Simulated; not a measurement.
**Reproducing tabulated values for ZnGeAs2 (I-42d)**

From the experimental literature:
- lattice constant a: 5.672 Å (a axis; 300 K; a printed reference work on general properties of tetrahedral and octahedral semiconductors)
- lattice constant c: 11.153 Å (c axis; 300 K; a printed reference work on general properties of tetrahedral and octahedral semiconductors)
- band gap: 1.15 eV (energy gap, marked Gamma; a printed reference work on semiconductor and metal property tables, Fermi-Dirac integrals)

ZnGeAs2 (started from an entry of an open crystallographic database), relaxed with r2SCAN. It is tetragonal, I-42d (No. 122); a = 5.673 Å, c = 11.201 Å in the conventional setting, 22.53 Å³ an atom. Zn is surrounded by 4 As at 2.45 Å; Ge is surrounded by 4 As at 2.44 Å; As is surrounded by 2 Ge at 2.44 Å and 2 Zn at 2.45 Å. No magnetic order and no zero-point or thermal motion.

```xyz
8
Lattice="-2.8365 2.8365 5.6003 2.8365 -2.8365 5.6003 2.8365 2.8365 -5.6003" Properties=species:S:1:pos:R:3 pbc="T T T"
Zn    0.0000    0.0000    0.0000
Zn    0.0000    2.8365    2.8001
Ge    0.0000    0.0000    5.6003
Ge    2.8365    0.0000    2.8001
As    1.4242    1.4183    1.4001
As    1.4183    4.2488   -1.4001
As    1.4123    1.4183    7.0003
As    1.4183   -1.4123    4.2002
```

Calculated gaps on this cell:
```
  level  k mesh  gap (eV)  edges  least direct gap (eV)
    PBE   6×6×6      0.19      Γ                   0.19
PBE+SOC   6×6×6      0.11      Γ                   0.11
 r2SCAN   6×6×6      0.60      Γ                   0.60
  HSE06   4×4×4      1.04      Γ                   1.04
   PBE0   4×4×4      1.60      Γ                   1.60
```

Set against measured values:
- Lattice constant a, measured 5.672 Å: PBE 5.749 (+1.4 %), r2SCAN 5.673 (0.0 %).
- Lattice constant c, measured 11.153 Å: PBE 11.359 (+1.8 %), r2SCAN 11.201 (+0.4 %).
- Gap, measured 1.15 eV: PBE 0.19 (-0.96), PBE+SOC 0.11 (-1.04), r2SCAN 0.60 (-0.55), HSE06 1.04 (-0.11), PBE0 1.60 (+0.45) eV.
The calculated lattice is static; the measured one holds thermal expansion and zero-point motion. Measured gaps include zero-point and thermal shifts, optical ones also the exciton binding, and spin-orbit coupling, which only the levels marked +SOC hold. Reports marked as nanostructured, strained, doped, implanted or mixed samples, and transport gaps, were set aside.

Timing: 7 timed runs behind this (inputs of 8 atoms) needed 8.4 s to 1.9 min of wall time each (median 55 s), on 2 threads of AMD EPYC 7R13 (Zen 3), plus one NVIDIA H100 GPU for 3 of the runs. Of these: PBE band structure, 33 s on 2 threads; r2SCAN single point, 36 s on 2 threads; PBE relaxation, 55 s on 2 threads; PBE0 single point, 97 s on one NVIDIA H100 GPU, with 2 threads; HSE06 single point, 99 s on one NVIDIA H100 GPU, with 2 threads; r2SCAN relaxation, 1.9 min on 2 threads. Launch command of the longest: `dft run input.yaml --threads 2 --pin off --max-ram 20275MiB --backend cpu --events-out ev --progress --plain --runs-dir out`. This isn't a like-for-like benchmark. The hosts were shared, so the times are rough. The program was a development build.
